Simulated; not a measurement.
**CH3I: one species, many methods**

How much do the methods differ for CH3I? The plan is to run it at one geometry with functionals of several rungs and with coupled cluster. The yardstick is the atomisation energy at the CCSD(T) limit.

The runs use an electronic-structure code, Gaussian basis; functionals in def2-TZVPP, the program's frozen cores in correlated methods.

The runs, in order: LDA (SPW92), PBE-D4, revPBE-D4, BLYP-D4, r2SCAN-D4, B97M-V, PBE0-D4, B3LYP-D4, r2SCANh-D4, r2SCAN0-D4, HSE06-D4, BHLYP-D4, CAM-B3LYP-D4, LC-ωPBE, ωB97X-V, ωB97M-V, B2PLYP, PBE-QIDH; CCSD(T)/def2-SVP; CCSD(T)/def2-TZVPP; CCSD(T)/def2-QZVPP; extrapolation to the limit; RPA on PBE.

1 further run of the same task is left out (for a known fault of the program).

## 1. The geometry

All runs share one geometry, relaxed beforehand with PBE0-D4 in a triple-zeta def2 set. I takes the def2 core potential; no spin-orbit term is included.

5 atoms, charge 0, spin multiplicity 1.

Atoms are counted from 1 here; the program's logs count them from 0.

Bond lengths: C1–I2 2.129 Å, C1–H3 1.086 Å, C1–H4 1.086 Å, C1–H5 1.086 Å. Angles: I2–C1–H3 107.7°, I2–C1–H4 107.7°, I2–C1–H5 107.7°, H3–C1–H4 111.2°, H3–C1–H5 111.2°, H4–C1–H5 111.2°.

## 2. LDA

This LDA is Slater exchange with PW92 correlation.

Input file in.yaml:

```yaml
crystal:
  periodic: [false, false, false]
  atoms:
    - {symbol: C, position_ang: [-0.034248, -0.177576, 0.144825]}
    - {symbol: I, position_ang: [0.377765, 1.343739, -1.286458]}
    - {symbol: H, position_ang: [0.770935, -0.904080, 0.094657]}
    - {symbol: H, position_ang: [-0.077985, 0.292861, 1.122283]}
    - {symbol: H, position_ang: [-0.986568, -0.628544, -0.116606]}
basis:
  gaussian: {orbitals: def2-TZVPP}
hamiltonian: {xc: lda}
output: {orbitals: {seedname: orbitals}}
```

The run is started by

```console
$ dft run in.yaml --threads 2 --pin off --events-out ev --progress --plain --max-ram 32768MiB --backend cpu
```

Further steps of the session: PBE-D4 (GGA); revPBE-D4 (GGA); BLYP-D4 (GGA); r2SCAN-D4 (meta-GGA); B97M-V (meta-GGA); B3LYP-D4 (hybrid); r2SCANh-D4 (hybrid); r2SCAN0-D4 (hybrid); HSE06-D4 (hybrid); BHLYP-D4 (hybrid); CAM-B3LYP-D4 (range-separated); LC-ωPBE (range-separated); ωB97X-V (range-separated); ωB97M-V (range-separated); B2PLYP (double hybrid); PBE-QIDH (double hybrid); CCSD(T) in def2-SVP; CCSD(T) in def2-TZVPP; CCSD(T) in def2-QZVPP; RPA on PBE orbitals.

Before running them: what should the planned runs give, taken together? Wanted: atomisation energy, CCSD(T)/CBS; farthest beyond LDA; mean size of error, GGA; mean size of error, meta-GGA; mean size of error, hybrid; mean size of error, range-separated; mean size of error, double hybrid; gap, smallest and largest; T1 diagnostic.

The runs gave:

| quantity | value |
| --- | --- |
| atomisation energy, CCSD(T)/CBS | 1572.9 kJ/mol |
| functionals within 15.7 kJ/mol (1.0 %) | PBE-D4, r2SCAN-D4, B97M-V, PBE0-D4, B3LYP-D4, HSE06-D4, CAM-B3LYP-D4, ωB97X-V |
| farthest beyond LDA | BHLYP-D4 (-50.9 kJ/mol) |
| mean size of error, GGA | 17.3 kJ/mol |
| mean size of error, meta-GGA | 13.2 kJ/mol |
| mean size of error, hybrid | 20.6 kJ/mol |
| mean size of error, range-separated | 20.0 kJ/mol |
| mean size of error, double hybrid | 22.1 kJ/mol |
| gap, smallest and largest | 4.38 eV (BLYP-D4), 11.42 eV (LC-ωPBE) |
| T1 diagnostic | 0.0077 |
| triples share of the correlation energy | 2.5 % |

**Reading.** LDA overbinds by 194.5 kJ/mol (12 %). PBE-D4 is off by +12.7 kJ/mol. Double hybrids carry the basis error of their MP2 part in triple zeta, and no dispersion term here, so their miss is partly the set-up's. Taken by rung, meta-GGA functionals do best (13.2 kJ/mol on average) and double hybrid ones worst beyond LDA (22.1 kJ/mol). The gap between the best rungs is small, so their order is not settled. Misses under about 15.7 kJ/mol are within the doubt on the reference itself, which lacks core-valence correlation, spin-orbit coupling and higher excitations, and its outer-core shells are covered unevenly. All levels share the lack of spin-orbit coupling, which lowers the free heavy atoms and so the true binding. Hartree-Fock recovers 73 % of the binding; the rest is correlation. CCSD(T) in def2-SVP is off by -97.1 kJ/mol, which most functionals beat. The gap grows from 4.4 to 11.4 eV across the functionals, mostly with the share of exact exchange. Against the measured enthalpy of formation, CCSD(T)/CBS is off by -34.3 kJ/mol and PBE-D4 by -47.0 kJ/mol. Left out at every level are anharmonicity, which would lower the calculated values a little, and the spin-orbit lowering of the C, I atoms, which would raise them by several kJ/mol an atom or more for Cl, Br and I; core-valence correlation, missing in the reference, would lower it. Correlated methods include outer-core shells of I, which these sets cover unevenly.

**Sources of the measured values.**

The most precise values here come from optical frequency comb Fourier transform spectroscopy of the vapour in a multipass cell at 296 K. A fit to the ν₄ band, the degenerate asymmetric C–H stretch, places its origin at 3060.07846 ± 0.00003 cm⁻¹ [1]. The hot band ν₃+ν₄−ν₃ has its origin at 3062.04686 ± 0.00005 cm⁻¹ [1]; it starts from a molecule already excited in ν₃, the C–I stretch, and so is not a fundamental. The same fits give A = 5.144014 ± 0.000002 and B = 0.25033919 ± 0.00000003 cm⁻¹ for the v₄ = 1 state, and A = 5.147074 ± 0.000009 and B = 0.24852518 ± 0.00000002 cm⁻¹ for v₃ = v₄ = 1 [1]. These are constants of vibrationally excited states; for the ground state, a reference work gives B₀ = 0.250217 cm⁻¹ [3], and the 7501.31 MHz of another [2] is the same value in other units. The symmetric stretch ν₁ is centred at 2971 cm⁻¹ in the comb spectrum [1], against a compiled 2953.2 cm⁻¹ [3]; Fermi resonance with 2ν₅, and the way it is allowed for, may explain the difference. The other compiled fundamentals are ν₂ = 1250.8, ν₃ = 533.2, ν₅ = 1438.2 and ν₆ = 882.7 cm⁻¹, with ν₄ at 3060.3 cm⁻¹ [3].

The remaining values are taken from reference works and are not offered as fine tests. The C–H bond length is listed as 1.100 ± 0.01 Å, a dated value that is probably too long, and the C–I length as 2.140 ± 0.005 Å, both from spectroscopy [4]; another reference work gives 2.132 Å for C–I [5]. The dipole moment is given as 1.62 D [7] and, in an older value, as 1.59 D [6]. An older mean polarisability is 7.29 × 10⁻²⁴ cm³ [13]. The first ionisation energy is listed as 9.538 eV [3], and photoelectron values are 9.54 eV (vertical, e orbital) and 9.55 eV (adiabatic, to the ²E₃/₂ cation) [8]; the order of the last two is not significant at this precision. The A–X absorption continuum peaks at 38600 cm⁻¹ [3]. The C–I bond strength is 239 kJ/mol [11], or about 2.5 eV, while an old thermochemical value of 2.33 eV [3] appears too low. Relative to a static calculation without spin–orbit coupling, the C–H stretching fundamentals lie roughly 4 % below the harmonic wavenumbers, and spin–orbit coupling lowers both the first ionisation energy and the C–I dissociation energy by roughly 0.3 eV, the latter being lowered by a further 0.2 eV or so by zero-point motion. The gas-phase enthalpy of formation is 14.4 kJ/mol [10] and the proton affinity 691.7 kJ/mol [9]. The ¹²⁷I quadrupole coupling constant in the gas is −1934 MHz, and −1929 MHz in the deuterated species [12].

Sources

[1] "Line Positions and Intensities of the {\nu}$_4$ Band of Methyl Iodide Using Mid-Infrared Optical Frequency Comb Fourier Transform Spectroscopy" (2020, arXiv:2007.03718)
[2] a printed reference work, on rotational energy levels of symmetric rotor molecules
[3] a printed reference work, on electronic states and constants of methyl halide molecules
[4] a printed reference work, on bond lengths and angles of small carbon compounds
[5] a printed reference work, on hydrolysis kinetics and structure of acyl halides
[6] a printed reference work, on direct reactions of metals with organic halides
[7] a printed reference work, on permittivity and dipole moments of gases
[8] a printed reference work, on ionization energies of small gas-phase molecules
[9] a printed reference work, on gas-phase proton affinities of small molecules
[10] a printed reference work, on standard thermodynamic properties of chemical substances
[11] a printed reference work, on naming, properties and preparation of alkyl halides
[12] a printed reference work, on iodine nuclear quadrupole resonance frequencies and coupling constants
[13] a printed reference work, on dielectric and polar properties of organic molecules

From Active Thermochemical Tables 1.112, for the gas of CH3I at 298.15 K: enthalpy of formation 14.96 ± 0.17 kJ/mol.
